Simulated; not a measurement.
# SiC: stress in a strained cell, part 2 of 2

Aim: deform SiC (equal xx and yy strain of +1 %) and compute stress, forces and field gradients with LAPW, PAW and all-electron datasets made for the crystal.

DFT PBE; a database cell (COD). «Crystal datasets» are all-electron PAW datasets made for this crystal. The steps go on from the part before.

### Step 5. All-electron PAW on datasets made for the crystal

input.yaml reads:

```yaml
crystal:
  lattice:
    - [3.1067581885, 0.0, 0.0]
    - [-1.5533790942, 2.6905315147, 0.0]
    - [0.0, 0.0, 5.048]
  atoms:
    - { symbol: Si, position: [0.3333333333, 0.6666666667, 0.0] }
    - { symbol: Si, position: [0.6666666667, 0.3333333333, 0.5] }
    - { symbol: C, position: [0.3333333333, 0.6666666667, 0.385] }
    - { symbol: C, position: [0.6666666667, 0.3333333333, 0.885] }
kpoints:
  mp_grid: { grid: [15, 15, 8] }
scf:
  occupations: { method: fermi_dirac, width: 0.08 }
hamiltonian:
  xc: pbe
  pseudopotentials: { kind: all_electron, datasets: crystal }
output:
  forces: true
  stress: true
  eigenvalues: true
  efg: { contact_densities: true }
```

Command:

```sh
$ dft run input.yaml --threads 1 --pin off --max-ram 4096MiB --backend cpu --events-out ev --progress --plain --runs-dir out
```

The log of the run:

```text
hamiltonian.pseudopotentials.datasets: crystal makes datasets for this crystal and solves the spheres of its atoms anew in each pass: cutoff 340.0 eV, the density's 1700.0 eV; for an error of 0.50 meV an atom under PBE, 2.0 meV for the cell; an energy difference from a run of another recipe may be off by several times the error for the cell, under r2SCAN by more, where some 0.1 meV an atom stays at smaller errors; C in spheres of 0.958 Å, 4 of its electrons in bands; Si in spheres of 0.921 Å, 4 of its electrons in bands, 8 on its site; only band paths and densities of states list, in semicore columns, the levels of the semicore shells that are solved separately: 2s of Si, 2p of Si
band count auto-derived: 13 (N_el = 16.0; filled up to band 8; 12 by the electrons, moments and atoms)
Engine: dft
Pseudopotentials: kind: all_electron
Pseudopotential: Si, paw, valence charge 12, recommended cutoff 340 eV (normal), Koelling and Harmon's equation, gaussian nucleus
Pseudopotential: C, paw, valence charge 4, recommended cutoff 340 eV (normal), Koelling and Harmon's equation, gaussian nucleus
Functional definition: PBE
  parameter kappa = 0.804
  parameter beta = 0.06672455060314922
  exchange = pbe_x(kappa = kappa, mu = beta*pi^2/3)
  correlation = pbe_c(beta = beta)
Crystal: 4 atoms, lattice volume = 42.195 Å³
Basis set: ecut = 340 eV, 603 PW (Γ), exchange–correlation on 48×48×72 points (8 copies of the dense FFT grid, shifted against one another)
Bands: 13, of which v1, the nominal top of the filled ones, is band 8 counted from 1 (7 counted from 0)
Symmetry: 12 space group operations
Space group: P63mc (ITA 186), of the structure as read, at distance tolerance 3.5e-5 Å
k-points: 135 of 1800 (time reversal used)
Non-local potential: Si, projectors of the file, l = 0: 1, l = 1: 1
Non-local potential: C, projectors of the file, l = 0: 1, l = 1: 1
PAW form: soft (Blöchl's): semilocal exchange-correlation on the pseudo side does not see the compensation charge
PAW one-centre angular grid: Si, 110 points (default); XC on its mesh's 1867 points in the sphere
PAW one-centre angular grid: C, 110 points (default); XC on its mesh's 1955 points in the sphere
Initial density: superposition of atomic densities (neutral atoms: chi_scale 0, normalization atom)
Initial wavefunctions: pseudopotential atomic-orbital guess
Functional: x = pbe(κ = 0.804, μ = 0.2195149727645171), c = pbe(β = 0.06672455060314922)
iter 1 solved again at ethr=7.34e-2 eV; its pass at ethr=1.00e-1 eV (dr2=1.17e1 eV) is discarded
SCF iter   1: F=—  HF=-17862.148010 eV  |F-HF|=—  |Δ(HF+E_count)|=         —  Δρ=1.54e-1  dr2=1.18e1  ethr=7.34e-2  ⟨swp⟩=2.0  Hψ=10975  notcnv=0
preconditioner: auto → none  [insulator: Δε(μ)=4.388 eV  Ē_g=13.176 eV  σ=0.080 eV  W_gap=1.00  n_scr=2 (ndim 8)  ℏωp=22.9 eV  f_vac=0.000  D(μ)=0.00/eV (n_scr^D=0)  ε∞_Penn≈4.0]
iter 2 solved again at ethr=4.02e-3 eV; its pass at ethr=7.34e-2 eV (dr2=6.43e-1 eV) is discarded
SCF iter   2: F=—  HF=-17859.119778 eV  |F-HF|=—  |Δ(HF+E_count)|=    3.03e0  Δρ=4.93e-2  dr2=6.63e-1  ethr=4.02e-3  ⟨swp⟩=3.3  Hψ=8782  notcnv=0  defer=45
SCF iter   3: F=—  HF=-17858.997701 eV  |F-HF|=—  |Δ(HF+E_count)|=   1.22e-1  Δρ=1.72e-2  dr2=7.29e-2  ethr=4.02e-3  ⟨swp⟩=3.1  Hψ=4002  notcnv=0  defer=4
SCF iter   4: F=—  HF=-17859.027997 eV  |F-HF|=—  |Δ(HF+E_count)|=   3.03e-2  Δρ=4.91e-3  dr2=7.70e-3  ethr=4.56e-4  ⟨swp⟩=2.2  Hψ=4642  notcnv=0  defer=28
SCF iter   5: F=—  HF=-17859.031109 eV  |F-HF|=—  |Δ(HF+E_count)|=   3.11e-3  Δρ=8.38e-4  dr2=2.40e-4  ethr=4.81e-5  ⟨swp⟩=3.1  Hψ=3362  notcnv=0  defer=11
SCF iter   6: F=—  HF=-17859.033280 eV  |F-HF|=—  |Δ(HF+E_count)|=   2.17e-3  Δρ=3.28e-4  dr2=1.56e-5  ethr=1.50e-6  ⟨swp⟩=3.1  Hψ=5337  notcnv=0  defer=7
SCF iter   7: F=—  HF=-17859.033300 eV  |F-HF|=—  |Δ(HF+E_count)|=   2.01e-5  Δρ=5.28e-5  dr2=1.48e-7  ethr=9.77e-8  ⟨swp⟩=3.0  Hψ=3431  notcnv=0  defer=3
SCF iter   8: F=-17859.033301 eV  HF=-17859.033301 eV  |F-HF|=2.08e-8  |Δ(HF+E_count)|=   1.03e-6  Δρ=9.44e-6  dr2=3.58e-8  ethr=9.28e-10  ⟨swp⟩=3.0  Hψ=3935  notcnv=0  defer=2
SCF 1 converged in 8 iterations: F = -17859.033292 eV  dr2 = 3.58e-8
  Residual-converged pass: ⟨swp⟩=3.1  Hψ=3678  notcnv=0  max |occ|·‖R‖ = 6.5e-6 eV (tolerance 6.7e-6 eV)  dr2=3.77e-8  dr2_onsite=1.39e-8  max |Δocc| = 8.6e-12
SCF converged after 8 iterations
Free energy (F): -17859.033292 eV
Harris-Foulkes:  -17859.033292 eV  (|F-HF|=2.08e-8)
Internal energy: -17859.033292 eV  (E = F + TS)
E sigma→0 (E₀):  -17859.033292 eV
Past the cutoff: the bands carry plane waves up to 1.75 times it, of which those up to 1.5 times it add -0.000317 eV an atom, each by itself; the spheres take 0.000173 eV an atom off the energy for waves past 1.75 times it
By the cutoff:   a pressure is off by up to 0.008 GPa (1.2 times the spheres' own share and the shells' term, over an atom's volume, and 0.004 GPa: a bound that held against runs at twice the plane waves)
Past the cutoffs: a stress includes 0.0033 GPa for waves and charges beyond them, in addition to the slope of what the spheres take
In the spheres:  the bands' charges fall short by 3.0e-7 e at most (sound up to 1e-3), those of shells solved beside the bands by 8.1e-8 e (sound up to 5e-4)
Fermi energy:    11.997469 eV
--- Per-component energies (eV) ---
  The terms above E_closure are by the made datasets' own strengths, without shells solved beside the bands.
--- Forces (eV/Å), atoms counted from 1 ---
  atom   1  Si    -0.00000000    -0.00000000     0.65396848
  atom   2  Si     0.00000000     0.00000000     0.65396848
  atom   3  C     -0.00000000    -0.00000000    -0.65401062
  atom   4  C      0.00000000     0.00000000    -0.65401062
  max |Σ_I F_I| component: 8.43e-5 eV/Å
--- Stress (GPa, compression-positive) ---
       -1.124578       0.000000       0.000000
        0.000000      -1.124578       0.000000
       -0.000000       0.000000      -0.272540
  P = ⅓ Tr σ = -0.8406 GPa (-8.406 kbar)
  It holds what live shells' own plane waves past their cutoff add
--- PAW observables at the nuclei: V_zz in 10²¹ V/m², potentials from the cell's mean, atoms counted from 1 ---
  atom   1  Si V_zz =    +1.315166   η = 0.0000   by run symmetry: allowed
            electrostatic potential = -1361.592344 V   contact ρ = 12816.156924 e/Å³
  atom   2  Si V_zz =    +1.315166   η = 0.0000   by run symmetry: allowed
            electrostatic potential = -1361.592344 V   contact ρ = 12816.156924 e/Å³
  atom   3  C  V_zz =    +0.097115   η = 0.0000   by run symmetry: allowed
            electrostatic potential = -418.321016 V   contact ρ = 867.074327 e/Å³
  atom   4  C  V_zz =    +0.097115   η = 0.0000   by run symmetry: allowed
            electrostatic potential = -418.321016 V   contact ρ = 867.074327 e/Å³
--- Band table (eV; the first three rows and the last of 135) ---
  k-point 0: bands = ["-4.7791", "-1.2695", "2.2224", "9.1847", "9.1847", "10.5055", "10.5055", "10.8264", "15.0784", "16.7338", "17.0939"]
  k-point 1: bands = ["-4.7030", "-1.5865", "2.6644", "9.2278", "9.2278", "10.3820", "10.4467", "10.4467", "15.1510", "17.0574", "17.1191"]
  k-point 2: bands = ["-4.4758", "-2.2527", "3.7012", "9.2926", "9.3531", "9.3531", "10.2834", "10.2834", "15.3675", "17.2186", "17.2186"]
  k-point 134: bands = ["-0.0809", "-0.0809", "2.8886", "2.8886", "5.0440", "5.0440", "9.0893", "9.0893", "15.5947", "15.5947", "16.7969"]
```

Wall time 27 s (1 thread of Arm Neoverse V1, shared host); peak memory 0.73 GiB.

Read from it: pressure -0.84 GPa; gap on the k mesh 2.35 eV; largest force 0.654 eV/Å; Vzz Si1 1.32 (η = 0.00), C3 0.10 (η = 0.00) (10²¹ V/m²).

### Step 6. Stress and forces compared

Stress (GPa, compression positive):

| method | xx | yy | zz | yz | xz | xy |
| --- | --- | --- | --- | --- | --- | --- |
| LAPW | -1.12 | -1.12 | -0.27 | 0.00 | 0.00 | 0.00 |
| PAW | -1.14 | -1.14 | -0.31 | 0.00 | 0.00 | 0.00 |
| crystal datasets | -1.12 | -1.12 | -0.27 | 0.00 | 0.00 | 0.00 |

Forces (eV/Å):

| atom | LAPW x | LAPW y | LAPW z | PAW x | PAW y | PAW z | crystal datasets x | crystal datasets y | crystal datasets z |
| --- | --- | --- | --- | --- | --- | --- | --- | --- | --- |
| Si1 | 0.000 | 0.000 | 0.654 | 0.000 | 0.000 | 0.654 | 0.000 | 0.000 | 0.654 |
| Si2 | 0.000 | 0.000 | 0.654 | 0.000 | 0.000 | 0.654 | 0.000 | 0.000 | 0.654 |
| C3 | 0.000 | 0.000 | -0.654 | 0.000 | 0.000 | -0.654 | 0.000 | 0.000 | -0.654 |
| C4 | 0.000 | 0.000 | -0.654 | 0.000 | 0.000 | -0.654 | 0.000 | 0.000 | -0.654 |

| method | pressure (GPa) | gap on the k mesh (eV) | largest force (eV/Å) | Vzz Si1 (10²¹ V/m²) | Vzz C3 (10²¹ V/m²) | SCF cycles, all passes |
| --- | --- | --- | --- | --- | --- | --- |
| LAPW | -0.83 | 2.35 | 0.654 | – | – | 8 |
| PAW | -0.86 | 2.35 | 0.654 | 1.34 | 0.08 | 6 |
| crystal datasets | -0.84 | 2.35 | 0.654 | 1.32 | 0.10 | 8 |

### Step 7. Summary of results

This closing draws on all 2 parts.

```
                                 quantity                                              value
                                 pressure  LAPW -0.83, PAW -0.86, crystal datasets -0.84 GPa
largest shear or deviatoric stress (LAPW)                                           0.57 GPa
```

The largest part of the stress beyond the pressure is 0.57 GPa in size, in the zz component; the atoms are carried along and not relaxed. No run of the undeformed cell stands beside it, so the pressure holds what the given cell had before the change. PAW: stress within 0.04 GPa of LAPW, forces within 1 meV/Å. Crystal datasets: stress within 0.01 GPa of LAPW, forces within 1 meV/Å.
